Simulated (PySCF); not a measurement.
# C₂H₂O: excited-state relaxation, vibronic structure

Wanted: excited-state relaxation, vibronic structure for C₂H₂O (`C=C=O`).

Computed with PySCF 2.14.0 and routines of our own; the level stands in each step. Atoms count from 0.

**Experimental background.**

Microwave spectroscopy of gaseous ketene gives, as compiled rm(ρ) parameters, C=C = 1.3140 ± 0.0062 Å, C=O = 1.1600 ± 0.0058 Å, C–H = 1.0740 ± 0.0019 Å and an H–C–H angle of 121.58 ± 0.29° [1]. The corresponding substitution (rs) values are C–H = 1.0825 ± 0.0015 Å and H–C–H = 122.56 ± 0.01° [1]. The two sets differ by 0.0085 Å and 0.98°, more than their quoted uncertainties, because the two conventions treat zero-point vibration differently. The compiled gas-phase dipole moment is 1.42 D [2], also given as 1.422 D [3].

In an argon matrix at 4 K, infrared spectra of the products of 2-cyclopentenone pyrolysis at 1300 K show the ν₂ band, the antisymmetric C=C=O stretch, at 2142 cm⁻¹, close to the band of carbon monoxide, and a weaker ketene band at 1380 cm⁻¹ [7]; the position of the latter suits the CH₂ scissoring mode. For CH₂C¹⁸O, formed in a co-deposited C₂H₂ + ¹⁸O₂ + H ice at 10 K, reflection–absorption infrared spectroscopy places ν₂ at 2106 cm⁻¹ [6]. The difference of 36 cm⁻¹ combines the isotopic redshift with the change of surroundings, so it is not a pure isotope shift. These are anharmonic fundamentals; a harmonic calculation should place ν₂ higher by a few tens of cm⁻¹.

The compiled enthalpy of combustion of the gas to CO₂ and liquid water is −1025.4 kJ/mol [4], with the same figure given for 298.15 K [5]. Combined with the standard formation enthalpies of the products, it implies a formation enthalpy of roughly −47 kJ/mol for gaseous ketene. The compiled formation enthalpies are more negative: −14.6 kcal/mol at 298.15 K [8], equivalent to the −61.1 kJ/mol given at 298 K [9], and −57.99 kJ/mol at 0 K [9]. These are old values, too negative by roughly 13 kJ/mol against modern evaluations, and are unsuitable as benchmarks.

Sources

[1] a printed reference work, on structures of free polyatomic molecules
[2] a printed reference work, on gas-phase electric dipole moments of small molecules
[3] a printed reference work, on electric dipole moments of small molecules
[4] a printed reference work, on combustion and vaporisation enthalpies of simple compounds
[5] a printed reference work, on standard thermochemical data of inorganic and organic substances
[6] "Formation of complex molecules in translucent clouds: Acetaldehyde, vinyl alcohol, ketene, and ethanol via nonenergetic processing of C2H2 ice" (2020, arXiv:2002.06971)
[7] "Thermal Decomposition of 2-Cyclopentenone" (2024, doi:10.1021/acs.jpca.4c05532)
[8] a printed reference work, on thermochemical properties of small carbon compounds
[9] a printed reference work, on gas-phase heats of formation of small molecules

The runs below aren't set against these values.

### 1 The system as given

5 atoms, charge 0, multiplicity 1; geometry from: GFN2-xTB.

### 2 Relaxing the molecule at CAM-B3LYP/6-31+G*

Job settings and geometry (Å):

```
{"job": {"xc": "CAM-B3LYP", "basis": "6-31+G*", "grid": 1, "kind": "geom"}, "charge": 0, "multiplicity": 1}
C     -0.501155     0.015261     0.150200
C      0.730522    -0.020472    -0.226790
O      1.841199    -0.052777    -0.566428
H     -1.111105    -0.865879     0.135476
H     -0.950838     0.926720     0.490358
```

On the command line:

```sh
OMP_NUM_THREADS=1 python excited_run.py task.json out
```

This one command runs all jobs of the session in turn.

The log of the run:

```text
step   0  E = -152.53004553  max force = 0.025849
step   1  E = -152.53108836  max force = 0.003176
step   2  E = -152.53109387  max force = 0.000361
optimisation converged
```

Run time: 2.1 s. Hardware: 1 thread of Arm Neoverse V2, shared host; peak memory 0.28 GiB.

The steps of the relaxation:

```csv
step,energy from step 0 (eV),largest force component (eV/Å)
0,0.0000,1.3292
1,-0.0284,0.1633
2,-0.0285,0.0186
```

Close pairs (by a distance rule), those that changed most:

```csv
bond,before (Å),after (Å),change (Å)
C0–C1,1.289,1.313,+0.024
C0–H3,1.072,1.082,+0.011
C0–H4,1.072,1.082,+0.011
C1–O2,1.162,1.167,+0.005
```

The end geometry stands in the next job.

```csv
at the end point,value
point group (found at 0.08 Å tolerance),C2v
"rotational constants (GHz, main isotopes)","283.6, 10.246, 9.889"
dipole moment (D),1.63
```

### 3 Excited-state relaxation: TDA CAM-B3LYP/6-31+G*

Job settings and geometry (Å):

```
{"job": {"kind": "xopt", "state": "S1", "method": "TDA", "freq": true, "xc": "CAM-B3LYP", "basis": "6-31+G*", "grid": 1}, "charge": 0, "multiplicity": 1}
C     -0.573152    -0.006360     0.198682
C      0.680146    -0.037984    -0.190680
O      1.793763    -0.065675    -0.537274
H     -1.167547    -0.910540     0.175520
H     -1.002351     0.927005     0.539288
```

Level: TDA CAM-B3LYP/6-31+G* excited-state geometry optimisation, gas phase.

The log of the run:

```text
final grid: 20488 points
cycle   1  E = -152.4458840810  dE =  4.859e-01  |g| = 6.389e-01  |ddm| = 2.880e+00
cycle   2  E = -152.3090433795  dE =  1.368e-01  |g| = 1.105e+00  |ddm| = 1.092e+00
cycle   3  E = -152.5281072367  dE = -2.191e-01  |g| = 1.098e-01  |ddm| = 6.513e-01
cycle   4  E = -152.5307433606  dE = -2.636e-03  |g| = 3.613e-02  |ddm| = 1.173e-01
cycle   5  E = -152.5310793036  dE = -3.359e-04  |g| = 6.218e-03  |ddm| = 3.668e-02
cycle   6  E = -152.5310921959  dE = -1.289e-05  |g| = 1.853e-03  |ddm| = 9.410e-03
cycle   7  E = -152.5310937003  dE = -1.504e-06  |g| = 5.269e-04  |ddm| = 2.767e-03
cycle   8  E = -152.5310938619  dE = -1.616e-07  |g| = 9.352e-05  |ddm| = 1.100e-03
cycle   9  E = -152.5310938673  dE = -5.362e-09  |g| = 9.978e-06  |ddm| = 2.275e-04
cycle  10  E = -152.5310938674  dE = -7.395e-11  |g| = 1.599e-06  |ddm| = 3.031e-05
converged SCF energy = -152.5310938674

vertical S1 at the ground-state geometry: 3.8397 eV
step    E(state)/Eh    max force   excitation/eV  root
  0    -152.38806630   0.095307     3.8533      1
  1    -152.39845658   0.020049     3.3503      1
  2    -152.40145301   0.029427     3.2339      1
  3    -152.41137349   0.048214     1.7696      1
  4    -152.41601094   0.022612     1.9771      1
  5    -152.41832617   0.041301     2.1590      1
  6    -152.42652437   0.037610     0.6042      1
optimisation not converged (near crossing with ground state)
```

Wall time 28 s (1 thread of Arm Neoverse V2, shared host); peak memory 0.31 GiB.

**What went wrong.** The excited state lay within 0.8 eV of the ground state, the driver's bar for a possible crossing, so it stopped. The remedy is to use a multireference or spin-flip method there. Numbers from the part that failed are no properties of the molecule.

### 4 Excited-state relaxation: UKS CAM-B3LYP/6-31+G*

Job settings and geometry (Å):

```
{"job": {"kind": "xopt", "state": "T1", "method": "UKS", "freq": true, "xc": "CAM-B3LYP", "basis": "6-31+G*", "grid": 1}, "charge": 0, "multiplicity": 1}
C     -0.573152    -0.006360     0.198682
C      0.680146    -0.037984    -0.190680
O      1.793763    -0.065675    -0.537274
H     -1.167547    -0.910540     0.175520
H     -1.002351     0.927005     0.539288
```

With the program's defaults for keys left out, this is: UKS CAM-B3LYP/6-31+G* excited-state geometry optimisation, gas phase.

The log of the run:

```text
final grid: 20488 points
cycle   1  E = -152.4458840810  dE =  4.859e-01  |g| = 6.389e-01  |ddm| = 2.880e+00
cycle   2  E = -152.3090433795  dE =  1.368e-01  |g| = 1.105e+00  |ddm| = 1.092e+00
cycle   3  E = -152.5281072367  dE = -2.191e-01  |g| = 1.098e-01  |ddm| = 6.513e-01
cycle   4  E = -152.5307433606  dE = -2.636e-03  |g| = 3.613e-02  |ddm| = 1.173e-01
cycle   5  E = -152.5310793036  dE = -3.359e-04  |g| = 6.218e-03  |ddm| = 3.668e-02
cycle   6  E = -152.5310921959  dE = -1.289e-05  |g| = 1.853e-03  |ddm| = 9.410e-03
cycle   7  E = -152.5310937003  dE = -1.504e-06  |g| = 5.269e-04  |ddm| = 2.767e-03
cycle   8  E = -152.5310938619  dE = -1.616e-07  |g| = 9.352e-05  |ddm| = 1.100e-03
cycle   9  E = -152.5310938673  dE = -5.362e-09  |g| = 9.978e-06  |ddm| = 2.275e-04
cycle  10  E = -152.5310938674  dE = -7.395e-11  |g| = 1.599e-06  |ddm| = 3.031e-05
converged SCF energy = -152.5310938674

vertical T1 at the ground-state geometry: 3.4484 eV
step    E(state)/Eh    max force   <S^2>
  0    -152.40244914   0.103806    2.0108
  1    -152.41455341   0.022931    2.0130
  2    -152.41886825   0.036431    2.0126
  3    -152.43033275   0.051608    2.0109
  4    -152.42951678   0.026846    2.0107
  5    -152.44022107   0.021651    2.0102
  6    -152.44920025   0.013889    2.0100
  7    -152.45318271   0.010637    2.0103
  8    -152.45352597   0.009340    2.0108
  9    -152.45375007   0.003767    2.0110
 10    -152.45388006   0.000840    2.0111
 11    -152.45390427   0.000867    2.0111
 12    -152.45392059   0.000686    2.0112
 13    -152.45392497   0.000579    2.0112
 14    -152.45392625   0.000283    2.0111
optimisation converged
vertical emission 0.1878 eV, adiabatic 2.0998 eV, Stokes shift 3.2605 eV, reorganisation 1.3486 (excited) and 1.9120 eV (ground)
zero-point change -0.0328 eV, 0-0 energy 2.0670 eV
frequencies of the excited state (cm-1): 414 468 798 1011 1091 1467 1841 3164 3307
```

Run time: 43 s. Hardware: 1 thread of Arm Neoverse V2, shared host; peak memory 0.31 GiB.

In short:

```csv
quantity,value
"vertical gap at the ground-state geometry, T1",3.45 eV
"adiabatic energy, T1",2.10 eV
"vertical gap at the relaxed geometry, T1",0.19 eV
"difference of the two gaps, T1",3.26 eV
"geometry moved (RMSD), T1",0.372 Å
```

Bonds of the start that changed most:

```csv
bond,start (Å),end (Å)
C0–C1,1.313,1.438
C1–O2,1.167,1.197
C0–H3,1.082,1.090
C0–H4,1.082,1.083
```

Mulliken spin populations:

```csv
atom,value (e)
C0,0.86
C1,0.72
O2,0.48
H3,0.00
H4,-0.05
```

### 5 Excited-state relaxation: TDA CAM-B3LYP/6-31+G*

Job settings and geometry (Å):

```
{"job": {"kind": "xopt", "state": "T1", "method": "TDA", "xc": "CAM-B3LYP", "basis": "6-31+G*", "grid": 1}, "charge": 0, "multiplicity": 1}
C     -0.573152    -0.006360     0.198682
C      0.680146    -0.037984    -0.190680
O      1.793763    -0.065675    -0.537274
H     -1.167547    -0.910540     0.175520
H     -1.002351     0.927005     0.539288
```

Level: TDA CAM-B3LYP/6-31+G* excited-state geometry optimisation, gas phase.

The log of the run:

```text
final grid: 20488 points
cycle   1  E = -152.4458840810  dE =  4.859e-01  |g| = 6.389e-01  |ddm| = 2.880e+00
cycle   2  E = -152.3090433795  dE =  1.368e-01  |g| = 1.105e+00  |ddm| = 1.092e+00
cycle   3  E = -152.5281072367  dE = -2.191e-01  |g| = 1.098e-01  |ddm| = 6.513e-01
cycle   4  E = -152.5307433606  dE = -2.636e-03  |g| = 3.613e-02  |ddm| = 1.173e-01
cycle   5  E = -152.5310793036  dE = -3.359e-04  |g| = 6.218e-03  |ddm| = 3.668e-02
cycle   6  E = -152.5310921959  dE = -1.289e-05  |g| = 1.853e-03  |ddm| = 9.410e-03
cycle   7  E = -152.5310937003  dE = -1.504e-06  |g| = 5.269e-04  |ddm| = 2.767e-03
cycle   8  E = -152.5310938619  dE = -1.616e-07  |g| = 9.352e-05  |ddm| = 1.100e-03
cycle   9  E = -152.5310938673  dE = -5.362e-09  |g| = 9.978e-06  |ddm| = 2.275e-04
cycle  10  E = -152.5310938674  dE = -7.395e-11  |g| = 1.599e-06  |ddm| = 3.031e-05
converged SCF energy = -152.5310938674

vertical T1 at the ground-state geometry: 3.4712 eV
step    E(state)/Eh    max force   excitation/eV  root
  0    -152.40143269   0.100449     3.4896      1
  1    -152.41157889   0.028791     2.9644      1
  2    -152.41718316   0.038310     2.7271      1
  3    -152.42815873   0.045984     0.6978      1
optimisation not converged (near crossing with ground state)
```

Run time: 6.2 s. Hardware: 1 thread of Arm Neoverse V2, shared host; peak memory 0.31 GiB.

Why it failed: The excited state lay within 0.8 eV of the ground state, the driver's bar for a possible crossing, so it stopped. Cure: use a multireference or spin-flip method there. Numbers from the part that failed are no properties of the molecule.

### 6 Vibronic structure: TDA CAM-B3LYP/6-31+G*

Job settings and geometry (Å):

```
{"job": {"kind": "vib", "tda": true, "freq": true, "xc": "CAM-B3LYP", "basis": "6-31+G*", "grid": 1}, "charge": 0, "multiplicity": 1}
C     -0.573152    -0.006360     0.198682
C      0.680146    -0.037984    -0.190680
O      1.793763    -0.065675    -0.537274
H     -1.167547    -0.910540     0.175520
H     -1.002351     0.927005     0.539288
```

Level: TDA CAM-B3LYP/6-31+G* vertical-gradient vibronic structure (displaced harmonic oscillators, Condon), gas phase.

The log of the run:

```text
final grid: 20488 points
cycle   1  E = -152.4458840810  dE =  4.859e-01  |g| = 6.389e-01  |ddm| = 2.880e+00
cycle   2  E = -152.3090433795  dE =  1.368e-01  |g| = 1.105e+00  |ddm| = 1.092e+00
cycle   3  E = -152.5281072367  dE = -2.191e-01  |g| = 1.098e-01  |ddm| = 6.513e-01
cycle   4  E = -152.5307433606  dE = -2.636e-03  |g| = 3.613e-02  |ddm| = 1.173e-01
cycle   5  E = -152.5310793036  dE = -3.359e-04  |g| = 6.218e-03  |ddm| = 3.668e-02
cycle   6  E = -152.5310921959  dE = -1.289e-05  |g| = 1.853e-03  |ddm| = 9.410e-03
cycle   7  E = -152.5310937003  dE = -1.504e-06  |g| = 5.269e-04  |ddm| = 2.767e-03
cycle   8  E = -152.5310938619  dE = -1.616e-07  |g| = 9.352e-05  |ddm| = 1.100e-03
cycle   9  E = -152.5310938673  dE = -5.362e-09  |g| = 9.978e-06  |ddm| = 2.275e-04
cycle  10  E = -152.5310938674  dE = -7.395e-11  |g| = 1.599e-06  |ddm| = 3.031e-05
converged SCF energy = -152.5310938674

Singlet excitations (eV, f): 3.840 (0.0000)  6.026 (0.0498)  7.275 (0.0098)  7.307 (0.0000)  7.481 (0.1518)  8.216 (0.0109)

State S1  3.8397 eV  f = 0.00000  H->L 0.99
  relaxed dipole 2.586 D, largest gradient of the excitation energy 0.0745 Eh/bohr
  mode    cm-1        S   lambda/meV  Raman
    5   1190.6    1.5339     226.4   1.000
    8   3229.4    0.0234       9.4   0.112
    7   2246.5    0.0096       2.7   0.022
  reorganisation energy 0.2389 eV, total S 1.570, 0-0 3.6008 eV
  absorption maximum 3.749 eV, width 0.320 eV

State S2  6.0263 eV  f = 0.04982  H->L+1 0.96
  relaxed dipole 2.046 D, largest gradient of the excitation energy 0.1071 Eh/bohr
  mode    cm-1        S   lambda/meV  Raman
    7   2246.5    0.3744     104.3   1.000
    6   1444.6    0.0801      14.3   0.088
    5   1190.6    0.0395       5.8   0.030
  reorganisation energy 0.1251 eV, total S 0.496, 0-0 5.9011 eV
  absorption maximum 5.901 eV, width 0.038 eV

State S5  7.4814 eV  f = 0.15178  H->L+4 0.87, H-1->L 0.09
  relaxed dipole 0.523 D, largest gradient of the excitation energy 0.0518 Eh/bohr
  mode    cm-1        S   lambda/meV  Raman
    5   1190.6    0.3290      48.6   1.000
    7   2246.5    0.0720      20.1   0.779
    8   3229.4    0.0051       2.0   0.113
  reorganisation energy 0.0710 eV, total S 0.408, 0-0 7.4105 eV
  absorption maximum 7.410 eV, width 0.038 eV

State T1  3.4712 eV  f = 0.00000  H->L 0.99
  relaxed dipole 2.719 D, largest gradient of the excitation energy 0.0796 Eh/bohr
  mode    cm-1        S   lambda/meV  Raman
    5   1190.6    1.5157     223.7   1.000
    8   3229.4    0.0228       9.1   0.111
    7   2246.5    0.0224       6.2   0.052
  reorganisation energy 0.2399 eV, total S 1.565, 0-0 3.2313 eV
  absorption maximum 3.379 eV, width 0.320 eV
```

Run time: 1.9 s. Hardware: 1 thread of Arm Neoverse V2, shared host; peak memory 0.31 GiB.

### 7 Results

```
                                                                                                quantity                               value
                                                                                             point group                                 C2v
                                                                    rotational constants (main isotopes)             283.61, 10.25, 9.89 GHz
                           vertical gap at the ground-state geometry, T1 (step 4, UKS CAM-B3LYP/6-31+G*)                             3.45 eV
                                                    adiabatic energy, T1 (step 4, UKS CAM-B3LYP/6-31+G*)                             2.10 eV
                                vertical gap at the relaxed geometry, T1 (step 4, UKS CAM-B3LYP/6-31+G*)                             0.19 eV
                                          difference of the two gaps, T1 (step 4, UKS CAM-B3LYP/6-31+G*)                             3.26 eV
S1: vertical, reorganisation, 0-0, total S (step 6, TDA CAM-B3LYP/6-31+G*, modes from CAM-B3LYP/6-31+G*)            3.84, 0.24, 3.60 eV; 1.6
S2: vertical, reorganisation, 0-0, total S (step 6, TDA CAM-B3LYP/6-31+G*, modes from CAM-B3LYP/6-31+G*)            6.03, 0.13, 5.90 eV; 0.5
S5: vertical, reorganisation, 0-0, total S (step 6, TDA CAM-B3LYP/6-31+G*, modes from CAM-B3LYP/6-31+G*)            7.48, 0.07, 7.41 eV; 0.4
                                                                                                    runs  2 failed, 0 ended on unsound input
```

Over 2 steps the energy fell by 0.029 eV; of the close pairs, C0–C1 changed most, 1.289 to 1.313 Å. In step 4 the gap at the relaxed geometry is under 0.8 eV, where a single closed-shell reference fails, so that gap and differences built on it are unreliable. In step 4 (excited-state relaxation), among the bonds C0–C1 changes most, from 1.313 to 1.438 Å. The atoms move far more than that, so angles or torsions carry the main change. The vibronic model keeps the ground-state modes and shifts them along the gradient alone, so it can miss much of the relaxation that a full optimisation finds.
